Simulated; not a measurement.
# TaN: stress in a strained cell, part 2 of 2

TaN is deformed so: zz strain of -1 %. What stress and forces result, by LAPW, PAW and all-electron datasets made for the crystal?

DFT PBEsol; a database cell (COD). «Crystal datasets» are all-electron PAW datasets made for this crystal.

### Step 5. Datasets made for this crystal

Contents of input.yaml:

```yaml
crystal:
  lattice:
    - [5.1960008669, 0.0, 0.0]
    - [-2.5980004334, 4.4998687488, 0.0]
    - [0.0, 0.0, 2.88189]
  atoms:
    - { symbol: Ta, position: [0.3333333333, 0.6666666667, 0.5] }
    - { symbol: Ta, position: [0.6666666667, 0.3333333333, 0.5] }
    - { symbol: Ta, position: [0.0, 0.0, 0.0] }
    - { symbol: "N", position: [0.39285, 0.0, 0.0] }
    - { symbol: "N", position: [0.60715, 0.60715, 0.0] }
    - { symbol: "N", position: [0.0, 0.39285, 0.0] }
kpoints:
  mp_grid: { grid: [6, 6, 9] }
scf:
  occupations: { method: fermi_dirac, width: 0.01 }
hamiltonian:
  xc: pbesol
  pseudopotentials: { kind: all_electron, datasets: crystal }
output:
  forces: true
  stress: true
  eigenvalues: true
  efg: { contact_densities: true }
```

The run is started by

```sh
dft run input.yaml --threads 2 --pin off --max-ram 8192MiB --backend cpu --events-out ev --progress --plain --runs-dir out
```

Log:

```text
hamiltonian.pseudopotentials.datasets: crystal makes datasets for this crystal and solves the spheres of its atoms anew in each pass: cutoff 520.0 eV, the density's 2080.0 eV; for an error of 0.50 meV an atom under PBE, 3.0 meV for the cell; an energy difference from a run of another recipe may be off by several times the error for the cell, under r2SCAN by more, where some 0.1 meV an atom stays at smaller errors; N in spheres of 0.831 Å, 5 of its electrons in bands; Ta in spheres of 1.201 Å, 27 of its electrons in bands
band count auto-derived: 64 (N_el = 96.0; filled up to band 48; 58 by the electrons, moments and atoms)
Ta: output.efg is read without spin–orbit coupling, which moves field gradients at and beside such atoms by some per cent and up to a factor of two; PAW files take it under magnetization.noncollinear and magnetization.spin_orbit
Engine: dft
Pseudopotentials: kind: all_electron
Pseudopotential: Ta, paw, valence charge 27, recommended cutoff 520 eV (normal), Koelling and Harmon's equation, gaussian nucleus
Pseudopotential: N, paw, valence charge 5, recommended cutoff 520 eV (normal), Koelling and Harmon's equation, gaussian nucleus
Functional definition: PBEsol
  exchange = pbesol_x
  correlation = pbesol_c
Crystal: 6 atoms, lattice volume = 67.382 Å³
Basis set: ecut = 520 eV, 1811 PW (Γ), exchange–correlation on 80×80×48 points (8 copies of the dense FFT grid, shifted against one another)
Bands: 64, of which v1, the nominal top of the filled ones, is band 48 counted from 1 (47 counted from 0)
Symmetry: 12 space group operations
Space group: P-62m (ITA 189), of the structure as read, at distance tolerance 4.1e-5 Å
k-points: 35 of 324 (time reversal used)
Non-local potential: Ta, projectors of the file, l = 0: 2, l = 1: 2, l = 2: 1, l = 3: 2
Non-local potential: N, projectors of the file, l = 0: 1, l = 1: 1
PAW form: soft (Blöchl's): semilocal exchange-correlation on the pseudo side does not see the compensation charge
PAW one-centre angular grid: Ta, 590 points (default); XC on its mesh's 1779 points in the sphere
PAW one-centre angular grid: N, 110 points (default); XC on its mesh's 1895 points in the sphere
Initial density: superposition of atomic densities (neutral atoms: chi_scale 0, normalization atom)
Initial wavefunctions: pseudopotential atomic-orbital guess
Functional: x = pbesol(κ = 0.804, μ = 0.12345679012345678), c = pbesol(β = 0.046)
iter 1 solved again at ethr=3.51e-2 eV; its pass at ethr=1.00e-1 eV (dr2=3.37e1 eV) is discarded
SCF iter   1: F=—  HF=-1277800.741727 eV  |F-HF|=—  |Δ(HF+E_count)|=         —  Δρ=2.03e-1  dr2=3.28e1  ethr=3.51e-2  ⟨swp⟩=2.0  Hψ=10580  notcnv=0
preconditioner: auto → Resta (q_TF=auto, 2.894 Å⁻¹)  ε∞=4.4  [insulator: Δε(μ)=0.037 eV  Ē_g=23.298 eV  σ=0.010 eV  W_gap=0.72  n_scr=32 (ndim 8)  ℏωp=42.9 eV  f_vac=0.000  D(μ)=1.35/eV (n_scr^D=6)  ε∞_Penn≈4.4]
iter 2 solved again at ethr=1.40e-3 eV; its pass at ethr=3.42e-2 eV (dr2=1.34e0 eV) is discarded
SCF iter   2: F=—  HF=-1277792.486013 eV  |F-HF|=—  |Δ(HF+E_count)|=    8.26e0  Δρ=5.42e-2  dr2=1.34e0  ethr=1.40e-3  ⟨swp⟩=2.1  Hψ=9821  notcnv=0
SCF iter   3: F=—  HF=-1277792.059375 eV  |F-HF|=—  |Δ(HF+E_count)|=   4.27e-1  Δρ=3.07e-2  dr2=3.29e-1  ethr=1.39e-3  ⟨swp⟩=3.0  Hψ=4678  notcnv=0
SCF iter   4: F=—  HF=-1277791.999936 eV  |F-HF|=—  |Δ(HF+E_count)|=   5.94e-2  Δρ=1.23e-2  dr2=4.02e-2  ethr=3.43e-4  ⟨swp⟩=3.2  Hψ=5444  notcnv=0
SCF iter   5: F=—  HF=-1277791.995753 eV  |F-HF|=—  |Δ(HF+E_count)|=   4.18e-3  Δρ=2.70e-3  dr2=2.42e-3  ethr=4.19e-5  ⟨swp⟩=3.1  Hψ=5299  notcnv=0  defer=1
SCF iter   6: F=—  HF=-1277791.997791 eV  |F-HF|=—  |Δ(HF+E_count)|=   2.04e-3  Δρ=5.50e-4  dr2=1.58e-4  ethr=2.52e-6  ⟨swp⟩=3.2  Hψ=4706  notcnv=0  defer=2
SCF iter   7: F=—  HF=-1277791.997788 eV  |F-HF|=—  |Δ(HF+E_count)|=   3.57e-6  Δρ=1.56e-4  dr2=1.19e-5  ethr=1.65e-7  ⟨swp⟩=2.9  Hψ=4684  notcnv=0
SCF iter   8: F=—  HF=-1277791.997773 eV  |F-HF|=—  |Δ(HF+E_count)|=   1.45e-5  Δρ=5.61e-5  dr2=1.89e-6  ethr=1.24e-8  ⟨swp⟩=3.0  Hψ=3981  notcnv=0
SCF iter   9: F=—  HF=-1277791.997773 eV  |F-HF|=—  |Δ(HF+E_count)|=   3.96e-8  Δρ=1.78e-5  dr2=4.28e-7  ethr=1.97e-9  ⟨swp⟩=3.0  Hψ=4823  notcnv=0
SCF iter  10: F=-1277791.997773 eV  HF=-1277791.997773 eV  |F-HF|=2.07e-8  |Δ(HF+E_count)|=   1.66e-7  Δρ=7.13e-6  dr2=3.76e-8  ethr=4.46e-10  ⟨swp⟩=3.0  Hψ=4064  notcnv=0
SCF 1 converged in 10 iterations: F = -1277791.997773 eV  dr2 = 3.76e-8
  Residual-converged pass: ⟨swp⟩=3.3  Hψ=4287  notcnv=0  max |occ|·‖R‖ = 6.6e-6 eV (tolerance 6.7e-6 eV)  dr2=3.78e-8  dr2_onsite=3.48e-8  max |Δocc| = 3.9e-11
SCF converged after 10 iterations
Free energy (F): -1277791.997773 eV
Harris-Foulkes:  -1277791.997773 eV  (|F-HF|=2.07e-8)
Internal energy: -1277791.997431 eV  (E = F + TS)
E sigma→0 (E₀):  -1277791.997602 eV
Entropy (-TS):   -0.000342 eV (-0.057 meV/atom)
Past the cutoff: the bands carry plane waves up to 1.75 times it, of which those up to 1.5 times it add -0.000259 eV an atom, each by itself; the spheres take 0.000178 eV an atom off the energy for waves past 1.75 times it
By the cutoff:   a pressure is off by up to 0.007 GPa (1.2 times the spheres' own share and the shells' term, over an atom's volume, and 0.004 GPa: a bound that held against runs at twice the plane waves)
Past the cutoffs: a stress includes 0.0023 GPa for waves and charges beyond them, in addition to the slope of what the spheres take
In the spheres:  the bands' charges fall short by 1.4e-6 e at most (sound up to 1e-3)
Fermi energy:    24.783286 eV
--- Per-component energies (eV) ---
  The terms above E_closure are by the made datasets' own strengths, without shells solved beside the bands.
--- Forces (eV/Å), atoms counted from 1 ---
  atom   1  Ta    -0.00000000     0.00000000     0.00000000
  atom   2  Ta     0.00000000     0.00000000    -0.00000000
  atom   3  Ta     0.00000000    -0.00000000    -0.00000000
  atom   4  N     -0.02311799     0.00000000    -0.00000000
  atom   5  N      0.01155899     0.02002076    -0.00000000
  atom   6  N      0.01155899    -0.02002076    -0.00000000
  max |Σ_I F_I| component: 1.82e-16 eV/Å
--- Stress (GPa, compression-positive) ---
       -1.319646       0.000000       0.000000
        0.000000      -1.319646       0.000000
        0.000000       0.000000       1.445599
  P = ⅓ Tr σ = -0.3979 GPa (-3.979 kbar)
--- PAW observables at the nuclei: V_zz in 10²¹ V/m², potentials from the cell's mean, atoms counted from 1 ---
  atom   1  Ta V_zz =   -19.214129   η = 0.0000   by run symmetry: allowed
            electrostatic potential = -14496.767995 V   contact ρ = 8140151.855245 e/Å³
  atom   2  Ta V_zz =   -19.214129   η = 0.0000   by run symmetry: allowed
            electrostatic potential = -14496.767995 V   contact ρ = 8140151.855245 e/Å³
  atom   3  Ta V_zz =    +9.698401   η = 0.0000   by run symmetry: allowed
            electrostatic potential = -14497.343943 V   contact ρ = 8140214.101437 e/Å³
  atom   4  N  V_zz =    -1.346393   η = 0.2726   by run symmetry: allowed
            electrostatic potential = -527.632225 V   contact ρ = 1404.146865 e/Å³
  atom   5  N  V_zz =    -1.346393   η = 0.2726   by run symmetry: allowed
            electrostatic potential = -527.632225 V   contact ρ = 1404.146865 e/Å³
  atom   6  N  V_zz =    -1.346393   η = 0.2726   by run symmetry: allowed
            electrostatic potential = -527.632225 V   contact ρ = 1404.146865 e/Å³
--- Band table (eV; the first three rows and the last of 35) ---
  k-point 0: bands = ["-44.4953", "-44.4496", "-43.8641", "-11.3487", "-11.3487", "-10.9904", "-10.9904", "-10.7774", "-10.6671", "-10.5442", "-10.5442", "-9.8766", "3.7185", "3.7201", "3.7201", "3.7398", "3.7405", "3.7405", "3.7428", "3.7428", "3.7517", "3.7517", "3.7733", "3.7769", "3.7857", "3.8041", "4.2778", "4.3159", "4.3423", "4.3423", "4.3491", "4.3491", "4.4094", "6.4505", "9.1968", "9.1968", "15.2969", "18.1426", "18.1426", "18.2232", "19.0516", "19.0516", "19.6792", "19.6792", "20.5263", "21.5040", "22.7712", "23.8286", "23.8286", "25.4500", "25.4500", "26.4936", "26.7791", "26.7791", "27.2546", "28.0477", "28.0477", "30.0955"]
  k-point 1: bands = ["-44.4893", "-44.4438", "-43.8589", "-11.3298", "-11.3298", "-10.9706", "-10.9706", "-10.8944", "-10.7720", "-10.5423", "-10.5423", "-9.9663", "3.7213", "3.7213", "3.7216", "3.7396", "3.7396", "3.7403", "3.7482", "3.7482", "3.7502", "3.7502", "3.7735", "3.7770", "3.7789", "3.7975", "4.2799", "4.3161", "4.3413", "4.3413", "4.3523", "4.3523", "4.4029", "6.6891", "9.1325", "9.1325", "15.7239", "17.9328", "17.9328", "18.4311", "18.9149", "18.9149", "19.6271", "19.6271", "19.8826", "21.9262", "23.3637", "23.3637", "23.3791", "26.0323", "26.0323", "26.7082", "26.8215", "26.8215", "27.4849", "28.0794", "28.0794", "29.9635"]
  k-point 2: bands = ["-44.4740", "-44.4291", "-43.8458", "-11.2813", "-11.2813", "-11.1811", "-11.0303", "-10.9180", "-10.9180", "-10.5396", "-10.5396", "-10.1882", "3.7177", "3.7177", "3.7278", "3.7415", "3.7432", "3.7432", "3.7494", "3.7494", "3.7603", "3.7603", "3.7623", "3.7740", "3.7773", "3.7818", "4.2838", "4.3167", "4.3388", "4.3388", "4.3606", "4.3606", "4.3873", "7.3239", "8.9608", "8.9608", "16.8577", "17.4090", "17.4090", "18.0707", "18.6838", "18.6838", "19.4443", "19.4443", "19.4692", "22.9069", "22.9069", "23.2325", "24.7373", "26.2216", "26.2216", "26.9442", "26.9442", "27.3304", "28.0863", "28.5695", "28.5695", "29.7366"]
  k-point 34: bands = ["-44.4233", "-44.4233", "-43.8210", "-11.6050", "-11.6050", "-11.2549", "-10.9989", "-10.9989", "-10.7541", "-10.5624", "-10.5344", "-10.5344", "3.6933", "3.7143", "3.7143", "3.7441", "3.7509", "3.7509", "3.7553", "3.7553", "3.7587", "3.7587", "3.7712", "3.7804", "3.7804", "3.7846", "4.2856", "4.3175", "4.3338", "4.3338", "4.3616", "4.3757", "4.3757", "8.2886", "8.9448", "8.9448", "16.5459", "16.5459", "17.4505", "17.4882", "17.4882", "18.1309", "18.2180", "20.6202", "20.6202", "22.3018", "22.3018", "23.0969", "27.0638", "27.0638", "27.2898", "27.6166", "27.6166", "28.5258", "28.8458", "28.8458", "30.2902", "30.9484"]
```

It took 63 s on 2 threads of Arm Neoverse V2, shared host; peak memory 1.4 GiB.

This run gives: pressure -0.40 GPa; no gap; largest force 0.023 eV/Å; Vzz Ta1 -19.21 (η = 0.00), Ta3 9.70 (η = 0.00), N4 -1.35 (η = 0.27) (10²¹ V/m²).

### Step 6. Side by side

Stress (GPa, compression positive):

```
          method     xx     yy    zz    yz    xz    xy
            LAPW  -1.32  -1.32  1.45  0.00  0.00  0.00
             PAW  -1.26  -1.26  1.47  0.00  0.00  0.00
crystal datasets  -1.32  -1.32  1.45  0.00  0.00  0.00
```

Forces (eV/Å):

```
atom  LAPW x  LAPW y  LAPW z   PAW x   PAW y  PAW z  crystal datasets x  crystal datasets y  crystal datasets z
 Ta1   0.000   0.000   0.000   0.000   0.000  0.000               0.000               0.000               0.000
 Ta2   0.000   0.000   0.000   0.000   0.000  0.000               0.000               0.000               0.000
 Ta3   0.000   0.000   0.000   0.000   0.000  0.000               0.000               0.000               0.000
  N4  -0.023   0.000   0.000  -0.009   0.000  0.000              -0.023               0.000               0.000
  N5   0.012   0.020   0.000   0.005   0.008  0.000               0.012               0.020               0.000
  N6   0.012  -0.020   0.000   0.005  -0.008  0.000               0.012              -0.020               0.000
```

```
          method  pressure (GPa)  largest force (eV/Å)  Vzz Ta1 (10²¹ V/m²)  Vzz Ta3 (10²¹ V/m²)  Vzz N4 (10²¹ V/m²)  SCF cycles, all passes
            LAPW           -0.40                 0.023                    –                    –                   –                      11
             PAW           -0.35                 0.009               -21.01                12.71               -1.38                       7
crystal datasets           -0.40                 0.023               -19.21                 9.70               -1.35                      10
```

### Step 7. Results

This closing draws on all 2 parts.

```
                                 quantity                                              value
                                 pressure  LAPW -0.40, PAW -0.35, crystal datasets -0.40 GPa
largest shear or deviatoric stress (LAPW)                                           1.84 GPa
```

What this shows: The largest part of the stress beyond the pressure is 1.84 GPa in size, in the zz component; the atoms are carried along and not relaxed. No run of the undeformed cell stands beside it, so the pressure holds what the given cell had before the change. PAW: stress within 0.06 GPa of LAPW, forces within 14 meV/Å. Crystal datasets: stress within 0.01 GPa of LAPW, forces within 1 meV/Å. Spin-orbit coupling is left out, though the cell holds Ta; in elements this heavy it can shift bands and gaps by tenths of an eV.
